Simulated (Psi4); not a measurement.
**C3H2O (propiolaldehyde) at MP2/pcseg-0 (density fitting, density fitting for correlation, sweep point 1)**

Aim: the energy change on altering one bond length of C3H2O (propiolaldehyde) at MP2/pcseg-0 (density fitting, density fitting for correlation, sweep point 1), from 2 runs. 

Program for the calculation: Psi4 1.11.

**Experimental background.**

Propynal (HC≡C–CHO), free molecule: measured structure, rotational constants and dipole moment

Rotational spectroscopy gives the most precise data. A least-squares fit to Fourier-transform microwave and millimetre-wave lines of the main isotopologue in the gas phase, new lines being combined with literature ones, yields A = 68035.25798 ± 0.00032 MHz, B = 4826.223741 ± 0.000022 MHz and C = 4499.591856 ± 0.000023 MHz (S reduction, Iʳ representation) [2]. An earlier fit tabulated beside it differs by about 1 kHz in A and 0.1 kHz in B and C [2]. The constants belong to the ground vibrational state, and zero-point motion changes them by far more than these uncertainties, so constants computed from an equilibrium geometry need a vibrational correction before comparison.

Electron diffraction on the gas, analysed together with microwave data, gives the individual bond lengths and angles. A reference work lists these thermal-average (r_g) distances from a 1972 study: C≡C 1.211 ± 0.006 Å, C=O 1.214 ± 0.005 Å, C–C 1.4527 ± 0.0023 Å, acetylenic C–H 1.085 ± 0.007 Å and aldehyde C–H 1.130 ± 0.006 Å [1]. The C≡C and C=O lengths differ by less than their uncertainties, whereas the aldehyde C–H bond is clearly longer than the acetylenic one.

The angles from the same study refer to the zero-point average structure: C–C=O is 124.2 ± 0.2°, O=C–H 122.1 ± 0.8° and C≡C–C 178.6 ± 0.3° [1]. The chain is thus slightly bent, with the triple bond anti to C=O [1]. Because distances and angles are averaged differently, they do not form a single consistent geometry.

For the total electric dipole moment, a reference work gives 2.47 D [3], slightly above the usual value of about 2.4 D.

Sources

[1] a printed reference work, on gas-phase structures of small organic molecules
[2] "High Spectral Resolution Observations of Propynal (HCCCHO) towards TMC-1 from the GOTHAM Large Program on the Green Bank Telescope" (2024, arXiv:2409.16435)
[3] a printed reference work, on electric dipole moments of carbon-containing molecules

The runs below aren't set against these values.

### Step 1. The system as given

The species is C3H2O (6 atoms), meant as a singlet with charge 0. As SMILES, `C#CC=O`. The coordinates come from a PBE0-D4/def2-TZVP relaxation.

Bond lengths: C1–C2 1.202 Å, C2–C3 1.444 Å, C3–O4 1.202 Å, C1–H5 1.066 Å, C3–H6 1.106 Å. Angles: C1–C2–C3 177.4°, C2–C3–O4 123.9°, C2–C1–H5 178.9°, C2–C3–H6 114.4°, O4–C3–H6 121.7°.

### Step 2. A single-point energy at MP2/pcseg-0 (density fitting, density fitting for correlation, sweep point 1)

Input file job.inp:

```
memory 1.6 GB

molecule m {
  C     -0.362100     1.068300    -1.031800
  C     -0.096200     0.205600    -0.238600
  C      0.272800    -0.794900     0.734400
  O     -0.319100    -1.829900     0.889400
  H     -0.613300     1.822400    -1.741500
  H      1.160000    -0.535700     1.342000
  symmetry c1
}

set basis pcseg-0
set puream true
set scf_type df
set num_frozen_docc 4

e, wfn = energy("mp2", return_wfn=True)
```

Run with:

```
$ psi4 -n 1 job.inp job.out
```

job.out:

```text
[...]
  Running in c1 symmetry.
[...]
  Nuclear repulsion =   89.271270824397206
[...]
  Multiplicity = 1
[...]
  Nalpha       = 14
  Nbeta        = 14
[...]
    Number of basis functions: 40
[...]
   @DF-RHF iter   1:  -188.91164964964142   -8.88053e-01   9.81491e-03 ADIIS/DIIS
[...]
   @DF-RHF iter  13:  -188.98956342278285   -2.44427e-12   7.32675e-09 DIIS
[...]
    Orbital Energies [Eh]
    ---------------------
    Doubly Occupied:
       1A    -20.593263     2A    -11.378315     3A    -11.285414
       4A    -11.273334     5A     -1.441995     6A     -1.082895
       7A     -0.923064     8A     -0.761852     9A     -0.728551
      10A     -0.661484    11A     -0.571976    12A     -0.465062
      13A     -0.439784    14A     -0.432178
[...]
  @DF-RHF Final Energy:  -188.98956342278285
   => Energetics <=
    Nuclear Repulsion Energy =             89.2712708243972060
    One-Electron Energy =                -432.4433351426223453
    Two-Electron Energy =                 154.1825008954422742
    Total Energy =                       -188.9895634227828509
[...]
 Multipole Moments:
 ------------------------------------------------------------------------------------
     Multipole            Electronic (a.u.)      Nuclear  (a.u.)        Total (a.u.)
 ------------------------------------------------------------------------------------
 L = 1.  Multiply by 2.5417464519 to convert [e a0] to [Debye]
 Dipole X            :         -0.2203619            0.7469126            0.5265507
 Dipole Y            :         -0.7359735            1.9709284            1.2349549
 Dipole Z            :          0.2854623           -0.6274852           -0.3420228
 Magnitude           :                                                    1.3854057
[...]
```

It took 2.2 s on 1 thread of Intel Xeon Platinum 8488C (Sapphire Rapids), shared host; peak memory 0.19 GiB.

### Step 3. The distorted shape at the same level

Input file c3h2o.in:

```
memory 1.6 GB

molecule geom {
  0 1
  C     -0.161147     0.465040    -0.464059
  C      0.104753    -0.397660     0.329141
  C      0.473753    -1.398160     1.302141
  O     -0.118147    -2.433160     1.457141
  H     -0.613300     1.822400    -1.741500
  H      1.360953    -1.138960     1.909741
  symmetry c1
}

set puream true
set scf_type df
set num_frozen_docc 4

e = energy("mp2/pcseg-0")
```

Run with:

```
$ psi4 -n 1 c3h2o.in c3h2o.out
```

c3h2o.out:

```text
[...]
  Running in c1 symmetry.
[...]
  Nuclear repulsion =   87.237531051647792
[...]
  Multiplicity = 1
[...]
  Nalpha       = 14
  Nbeta        = 14
[...]
    Number of basis functions: 40
[...]
   @DF-RHF iter   1:  -188.72882586426414   -9.80523e-01   1.01261e-02 ADIIS/DIIS
[...]
   @DF-RHF iter  14:  -188.82018528023156   -1.70530e-13   3.37056e-09 DIIS
[...]
    Orbital Energies [Eh]
    ---------------------
    Doubly Occupied:
       1A    -20.585311     2A    -11.371554     3A    -11.322405
       4A    -11.262458     5A     -1.434625     6A     -1.073739
       7A     -0.909969     8A     -0.738373     9A     -0.655513
      10A     -0.565134    11A     -0.528485    12A     -0.455710
      13A     -0.431008    14A     -0.423544
[...]
  @DF-RHF Final Energy:  -188.82018528023156
   => Energetics <=
    Nuclear Repulsion Energy =             87.2375310516477924
    One-Electron Energy =                -428.5997754553218897
    Two-Electron Energy =                 152.5420591234425274
    Total Energy =                       -188.8201852802315557
[...]
 Multipole Moments:
 ------------------------------------------------------------------------------------
     Multipole            Electronic (a.u.)      Nuclear  (a.u.)        Total (a.u.)
 ------------------------------------------------------------------------------------
 L = 1.  Multiply by 2.5417464519 to convert [e a0] to [Debye]
 Dipole X            :         -0.1598707            0.5655738            0.4057031
 Dipole Y            :         -0.9077265            2.5153065            1.6075800
 Dipole Z            :          0.4499711           -1.1398112           -0.6898401
 Magnitude           :                                                    1.7957695
[...]
```

Run time: 2 s. Hardware: 1 thread of Intel Xeon Platinum 8488C (Sapphire Rapids), shared host; peak memory 0.19 GiB.

### Step 4. Outcome

At MP2/pcseg-0 (density fitting, density fitting for correlation, sweep point 1), 4 core orbitals frozen:

```
                                                         quantity          value
                                        first shape: total energy  -189.38273 Eh
                 first shape: HOMO energy (Hartree–Fock orbitals)      -11.76 eV
                 first shape: LUMO energy (Hartree–Fock orbitals)        2.07 eV
               first shape: HOMO–LUMO gap (Hartree–Fock orbitals)       13.83 eV
         first shape: correlation energy (4 core orbitals frozen)     -393.2 mEh
                                    distorted shape: total energy  -189.23840 Eh
             distorted shape: HOMO energy (Hartree–Fock orbitals)      -11.53 eV
             distorted shape: LUMO energy (Hartree–Fock orbitals)       -0.41 eV
           distorted shape: HOMO–LUMO gap (Hartree–Fock orbitals)       11.11 eV
     distorted shape: correlation energy (4 core orbitals frozen)     -418.2 mEh
energy change with the C1–H5 bond stretched from 1.066 to 1.918 Å       3.928 eV
```

**Reading.** With the C1–H5 bond stretched from 1.066 to 1.918 Å the energy rises by 3.93 eV (379 kJ/mol). The first shape isn't relaxed at this level, so the change isn't measured from a minimum. A restricted reference can't describe the breaking bond well at this length.
